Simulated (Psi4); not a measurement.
**BHLYP/def2-TZVP run of HNO2 (nitrous acid)**

What is the vertical singlet–triplet gap of HNO2 (nitrous acid) at BHLYP/def2-TZVP? 

The calculation is run with Psi4 1.11.

**What is known from experiment.**

Nitrous acid has planar trans and cis conformers, which need separate calculations. For the ideal gas at 0 K, a reference work gives formation enthalpies from the elements of $-17.37 \pm 0.32$ kcal/mol (trans) and $-16.85 \pm 0.32$ kcal/mol (cis) [1]. Another compilation gives $-78.66$ and $-76.57$ kJ/mol, respectively, for the gas [2]; these fit room temperature rather than 0 K, since the thermal shift makes the formation enthalpy more negative by roughly 6 kJ/mol. Both place trans lower, by $0.52$ kcal/mol [1] and $2.09$ kJ/mol [2]. Zero-point energy makes the 0 K formation enthalpies less negative than static reaction energies, by roughly 5 kcal/mol. The total dipole moment of the gas-phase cis conformer is compiled as $1.423$ D [4].

Infrared spectra were taken at 11 K in solid argon, on material sublimed from electron-irradiated ice and redeposited with the argon; both conformers were identified by comparison with literature band positions [3]. The trans lines include the O–H stretch at $3568.4$ cm$^{-1}$, the N=O stretch at $1688.1$ cm$^{-1}$ and, as the lower member of a close pair, the N–O–H bend at $1263.8$ cm$^{-1}$ [3]. For cis, the N=O stretch lies at $1632.8$ cm$^{-1}$ and the N–O stretch at $850.2$ cm$^{-1}$ [3]. These are anharmonic fundamentals of a molecule held in a matrix. A harmonic calculation should place the O–H stretch higher, by roughly 200 cm$^{-1}$, mostly through anharmonicity, with a smaller contribution from the lowering of this mode by argon.

Sources

[1] a printed reference work, on enthalpies of formation of small gas molecules
[2] a printed reference work, on thermochemical data and chemical exergy of inorganic compounds
[3] "VIZSLA -- Versatile Ice Zigzag Sublimation Setup for Laboratory Astrochemistry" (2021, arXiv:2107.00445)
[4] a printed reference work, on electric dipole moments of small molecules

This is context; the session makes no direct comparison.

### Step 1. Starting point

The species is HNO2 (4 atoms), meant as a singlet with charge 0. As SMILES, `O=NO`. The shape is that of a PBE0-D4/def2-TZVP optimisation.

Bond lengths: O1–N2 1.162 Å, N2–O3 1.397 Å, O3–H4 0.967 Å. Angles: O1–N2–O3 111.2°, N2–O3–H4 102.9°.

### Step 2. Energy and gradient at BHLYP/def2-TZVP

calc.py reads:

```python
import psi4

psi4.set_memory('2200 MB')
psi4.set_num_threads(1)
psi4.set_output_file('output.dat', False)

mol = psi4.geometry("""
0 1
O
N 1 1.161832
O 2 1.397344 1 111.21317
H 3 0.966964 2 102.94714 1 -179.99954
units angstrom
symmetry c1
""")

psi4.set_options({
    'puream': True,
    'e_convergence': 1e-09,
    'd_convergence': 1e-08,
    'scf_type': 'pk',
    'dft_radial_points': 99,
    'dft_spherical_points': 590,
})

e, wfn = psi4.gradient('bhhlyp/def2-TZVP', molecule=mol, return_wfn=True)
psi4.oeprop(wfn, 'QUADRUPOLE', 'MAYER_INDICES', 'DIPOLE')
print('gradient / Eh bohr^-1')
print(e.np.round(6))
print(f'energy = {wfn.energy():.10f} Eh')
```

On the command line:

```sh
python calc.py
```

output.dat:

```text
Psi4 1.11 release

gradient() will perform analytic gradient computation.

   => Loading Basis Set <=

    Name: DEF2-TZVP
    Role: ORBITAL
    Keyword: BASIS

         ---------------------------------------------------------
                                   SCF
                              RKS Reference
                        1 Threads,   2098 MiB Core
         ---------------------------------------------------------

  ==> Geometry <==

    Molecular point group: c1
    Full point group: C1

    Geometry (in Angstrom), charge = 0, multiplicity = 1:

       Center              X                  Y                   Z               Mass
    ------------   -----------------  -----------------  -----------------  -----------------
         O            0.000000162234     0.468262873937    -0.969873593786    15.994914619570
         N            0.000000162234     0.468262873937     0.191958406214    14.003074004430
         O            0.000000162234    -0.834398009944     0.697571772277    15.994914619570
         H           -0.000007403686    -0.695378081715     1.654490178827     1.007825032230

  Running in c1 symmetry.

  Rotational constants: A =      3.23549  B =      0.43120  C =      0.38049 [cm^-1]
  Rotational constants: A =  96997.42377  B =  12927.14266  C =  11406.90907 [MHz]
  Nuclear repulsion =   70.553842733115431

  Charge       = 0
  Multiplicity = 1
  Electrons    = 24
  Nalpha       = 12
  Nbeta        = 12

  ==> Algorithm <==

  SCF Algorithm Type is PK.
  DIIS enabled.
  MOM disabled.
  Fractional occupation disabled.
  Guess Type is SAD.
  Energy threshold   = 1.00e-09
  Density threshold  = 1.00e-08
  Integral threshold = 1.00e-12

  ==> Primary Basis <==

  Basis Set: DEF2-TZVP
    Blend: DEF2-TZVP
    Number of shells: 37
    Number of basis functions: 99
    Number of Cartesian functions: 114
    Spherical Harmonics?: true
    Max angular momentum: 3

  ==> DFT Potential <==

   => LibXC <=

    Version 7.1.2

   => Composite Functional: BHANDHLYP <=

    BHandHLYP Hyb-GGA Exchange-Correlation Functional

    Defined through Gaussian implementation.

    Deriv               =              1
    GGA                 =           TRUE
    Meta                =          FALSE

    Exchange Hybrid     =           TRUE
    MP2 Hybrid          =          FALSE

   => Exchange Functionals <=

    0.5000         Becke 88

   => Exact (HF) Exchange <=

    0.5000               HF

   => Correlation Functionals <=

    1.0000   Lee, Yang & Parr

   => LibXC Density Thresholds  <==

    XC_HYB_GGA_XC_BHANDHLYP:  1.00E-15

   => Molecular Quadrature <=

    Radial Scheme          =       TREUTLER
    Pruning Scheme         =           NONE
    Nuclear Scheme         =       TREUTLER

    Blocking Scheme        =         OCTREE
    BS radius alpha        =              1
    Pruning alpha          =              1
    Radial Points          =             99
    Spherical Points       =            590
    Total Points           =         225159
    Total Blocks           =           1689
    Max Points             =            256
    Max Functions          =             98
    Weights Tolerance      =       1.00E-15

  ==> Integral Setup <==

  Using in-core PK algorithm.
   Calculation information:
      Number of atoms:                   4
      Number of AO shells:              37
      Number of primitives:             66
      Number of atomic orbitals:       114
      Number of basis functions:        99

      Integral cutoff                 1.00e-12
      Number of threads:                 1

  Performing in-core PK
  Using 24507450 doubles for integral storage.
  We computed 238172 shell quartets total.
  Whereas there are 247456 unique shell quartets.

  ==> DiskJK: Disk-Based J/K Matrices <==

    J tasked:                  Yes
    K tasked:                  Yes
    wK tasked:                  No
    Memory [MiB]:             1022
    Schwarz Cutoff:          1E-12

  Cached 100.0% of DFT collocation blocks in 0.538 [GiB].

  Minimum eigenvalue in the overlap matrix is 1.0067555753E-03.
  Reciprocal condition number of the overlap matrix is 1.7871958551E-04.
    Using symmetric orthogonalization.

  ==> Pre-Iterations <==

  SCF Guess: Superposition of Atomic Densities via on-the-fly atomic UHF (no occupation information).

   -------------------------
    Irrep   Nso     Nmo
   -------------------------
     A         99      99
   -------------------------
    Total      99      99
   -------------------------

  ==> Iterations <==

                        Total Energy        Delta E     RMS |[F,P]|

   @RKS iter SAD:  -205.16752692602756   -2.05168e+02   0.00000e+00
   @RKS iter   1:  -205.57906264160599   -4.11536e-01   5.45844e-03 ADIIS/DIIS
   @RKS iter   2:  -205.52443438980904    5.46283e-02   6.92718e-03 ADIIS/DIIS
   @RKS iter   3:  -205.67438292558404   -1.49949e-01   6.92652e-04 ADIIS/DIIS
   @RKS iter   4:  -205.67600096845965   -1.61804e-03   2.66638e-04 ADIIS/DIIS
   @RKS iter   5:  -205.67620950262830   -2.08534e-04   1.37963e-04 ADIIS/DIIS
   @RKS iter   6:  -205.67628649360381   -7.69910e-05   3.66293e-05 DIIS
   @RKS iter   7:  -205.67629488490496   -8.39130e-06   8.49105e-06 DIIS
   @RKS iter   8:  -205.67629602457680   -1.13967e-06   2.02349e-06 DIIS
   @RKS iter   9:  -205.67629605690101   -3.23242e-08   3.18245e-07 DIIS
   @RKS iter  10:  -205.67629605748292   -5.81906e-10   5.97444e-08 DIIS
   @RKS iter  11:  -205.67629605750327   -2.03499e-11   6.41162e-09 DIIS
  Energy and wave function converged.

  ==> Post-Iterations <==

   Electrons on quadrature grid:
      Ntotal   =   23.9999999868 ; deviation = -1.322e-08

    Orbital Energies [Eh]
    ---------------------

    Doubly Occupied:

       1A    -19.771587     2A    -19.759807     3A    -15.006070
       4A     -1.395835     5A     -1.210597     6A     -0.798926
       7A     -0.671237     8A     -0.611967     9A     -0.595198
      10A     -0.510246    11A     -0.434400    12A     -0.360784

    Virtual:

      13A     -0.028720    14A      0.054781    15A      0.183332
      16A      0.240759    17A      0.336818    18A      0.355274
      19A      0.371169    20A      0.416780    21A      0.455047
      22A      0.469983    23A      0.499675    24A      0.534556
      25A      0.571367    26A      0.577552    27A      0.639330
      28A      0.762803    29A      0.849444    30A      1.021804
      31A      1.122794    32A      1.128904    33A      1.343406
      34A      1.364051    35A      1.464841    36A      1.594002
      37A      1.651467    38A      1.716605    39A      1.759908
      40A      1.902064    41A      1.924482    42A      1.976978
      43A      2.059439    44A      2.079402    45A      2.133244
      46A      2.197915    47A      2.236988    48A      2.258413
      49A      2.343887    50A      2.476391    51A      2.614317
      52A      2.729978    53A      2.752404    54A      2.822311
      55A      2.861369    56A      2.975929    57A      3.093681
      58A      3.614375    59A      3.783683    60A      3.871820
      61A      3.929181    62A      3.992475    63A      4.035963
      64A      4.142493    65A      4.336378    66A      4.612193
      67A      4.657100    68A      4.725489    69A      4.820589
      70A      4.871029    71A      5.110083    72A      5.227116
      73A      5.249203    74A      5.266734    75A      5.270550
      76A      5.474246    77A      5.485053    78A      5.576330
      79A      5.742092    80A      6.009046    81A      6.081490
      82A      6.239261    83A      6.397193    84A      6.423551
      85A      6.496814    86A      6.541262    87A      6.556174
      88A      6.799449    89A      6.842722    90A      6.888146
      91A      7.047940    92A      7.107210    93A      7.229108
      94A      7.294944    95A      7.347156    96A      7.627824
      97A     32.202147    98A     44.080954    99A     44.270412

    Final Occupation by Irrep:
              A
    DOCC [    12 ]
    NA   [    12 ]
    NB   [    12 ]

  @RKS Final Energy:  -205.67629605750327

   => Energetics <=

    Nuclear Repulsion Energy =             70.5538427331154310
    One-Electron Energy =                -421.1340544117404079
    Two-Electron Energy =                 157.5041200287766117
    DFT Exchange-Correlation Energy =     -12.6002044076548803
    Empirical Dispersion Energy =           0.0000000000000000
    VV10 Nonlocal Energy =                  0.0000000000000000
    Total Energy =                       -205.6762960575032650

Computation Completed

Properties will be evaluated at   0.000000,   0.000000,   0.000000 [a0]

Properties computed using the SCF density matrix

 Multipole Moments:

 ------------------------------------------------------------------------------------
     Multipole            Electronic (a.u.)      Nuclear  (a.u.)        Total (a.u.)
 ------------------------------------------------------------------------------------

 L = 1.  Multiply by 2.5417464519 to convert [e a0] to [Debye]
 Dipole X            :          0.0000018           -0.0000069           -0.0000052
 Dipole Y            :          0.6345783           -0.6550151           -0.0204367
 Dipole Z            :         -0.6522307            1.5491681            0.8969374
 Magnitude           :                                                    0.8971702

 ------------------------------------------------------------------------------------

	total time  =          5 seconds =       0.08 minutes

         ------------------------------------------------------------
                                   SCF GRAD
         ------------------------------------------------------------

  ==> Geometry <==

    Molecular point group: c1
    Full point group: C1

    Geometry (in Angstrom), charge = 0, multiplicity = 1:

       Center              X                  Y                   Z               Mass
    ------------   -----------------  -----------------  -----------------  -----------------
         O            0.000000162234     0.468262873937    -0.969873593786    15.994914619570
         N            0.000000162234     0.468262873937     0.191958406214    14.003074004430
         O            0.000000162234    -0.834398009944     0.697571772277    15.994914619570
         H           -0.000007403686    -0.695378081715     1.654490178827     1.007825032230

  Nuclear repulsion =   70.553842733115431

  ==> Basis Set <==

  Basis Set: DEF2-TZVP
    Blend: DEF2-TZVP
    Number of shells: 37
    Number of basis functions: 99
    Number of Cartesian functions: 114
    Spherical Harmonics?: true
    Max angular momentum: 3

  ==> DirectJKGrad: Integral-Direct SCF Gradients <==

    Gradient:                    1
    J tasked:                  Yes
    K tasked:                  Yes
    wK tasked:                  No
    Integrals threads:           1
    Schwarz Cutoff:          1E-12

  ==> DFT Potential <==

   => LibXC <=

    Version 7.1.2

   => Composite Functional: BHANDHLYP <=

    BHandHLYP Hyb-GGA Exchange-Correlation Functional

    Defined through Gaussian implementation.

    Deriv               =              1
    GGA                 =           TRUE
    Meta                =          FALSE

    Exchange Hybrid     =           TRUE
    MP2 Hybrid          =          FALSE

   => Exchange Functionals <=

    0.5000         Becke 88

   => Exact (HF) Exchange <=

    0.5000               HF

   => Correlation Functionals <=

    1.0000   Lee, Yang & Parr

   => LibXC Density Thresholds  <==

    XC_HYB_GGA_XC_BHANDHLYP:  1.00E-15

   => Molecular Quadrature <=

    Radial Scheme          =       TREUTLER
    Pruning Scheme         =           NONE
    Nuclear Scheme         =       TREUTLER

    Blocking Scheme        =         OCTREE
    BS radius alpha        =              1
    Pruning alpha          =              1
    Radial Points          =             99
    Spherical Points       =            590
    Total Points           =         225159
    Total Blocks           =           1689
    Max Points             =            256
    Max Functions          =             98
    Weights Tolerance      =       1.00E-15

  -Total Gradient:
     Atom            X                  Y                   Z
    ------   -----------------  -----------------  -----------------
       1       -0.000000133515     0.000669342206    -0.024466969944
       2        0.000000142272     0.012085119284     0.019915377124
       3        0.000000222464    -0.015474624001    -0.004837784194
       4       -0.000000231396     0.002722399916     0.009385669480

	total time  =          2 seconds =       0.03 minutes

Properties will be evaluated at   0.000000,   0.000000,   0.000000 [a0]
OEProp: No title given, name of density matrix used for the following properties is 'SCF density'

 Multipole Moments:

 ------------------------------------------------------------------------------------
     Multipole            Electronic (a.u.)      Nuclear  (a.u.)        Total (a.u.)
 ------------------------------------------------------------------------------------

 L = 1.  Multiply by 2.5417464519 to convert [e a0] to [Debye]
 Dipole X            :          0.0000018           -0.0000069           -0.0000052
 Dipole Y            :          0.6345783           -0.6550151           -0.0204367
 Dipole Z            :         -0.6522307            1.5491681            0.8969374
 Magnitude           :                                                    0.8971702

 L = 2.  Multiply by 1.3450342976 to convert [e a0^2] to [Debye ang]
 Quadrupole XX       :        -11.8873691            0.0000000          -11.8873691
 Quadrupole XY       :         -0.0000113            0.0000186            0.0000073
 Quadrupole XZ       :          0.0000239           -0.0000442           -0.0000204
 Quadrupole YY       :        -46.8989352           33.3621831          -13.5367521
 Quadrupole YZ       :         30.7247576          -31.4644865           -0.7397289
 Quadrupole ZZ       :        -61.3799081           51.4710547           -9.9088534
 Traceless XX        :         28.1680351          -28.2777459           -0.1097109
 Traceless YY        :         -6.8435311            5.0844372           -1.7590939
 Traceless ZZ        :        -21.3245040           23.1933088            1.8688048

 ------------------------------------------------------------------------------------

  Mayer Bond Indices:

  Irrep: 1 Size: 4 x 4

                 1                   2                   3                   4

    1     0.00000000000000     1.88823817802777     0.08041150334058     0.01999779653972
    2     1.88823817802777     0.00000000000000     0.99757520136759     0.01797674540593
    3     0.08041150334058     0.99757520136759     0.00000000000000     0.88194497247651
    4     0.01999779653972     0.01797674540593     0.88194497247651     0.00000000000000

  Atomic Valences:

 #  #
 Irrep: 1
      1:    1.988647477908066
      2:    2.903790124801283
      3:    1.959931677184676
      4:    0.919919514422152
```

Standard output:

```text
gradient / Eh bohr^-1
[[-0.        0.000669 -0.024467]
 [ 0.        0.012085  0.019915]
 [ 0.       -0.015475 -0.004838]
 [-0.        0.002722  0.009386]]
energy = -205.6762960575 Eh
```

It took 8.7 s on 1 thread of AMD EPYC 9R45 (Zen 5), shared host; peak memory 0.95 GiB.

[end of part 1 of 2]
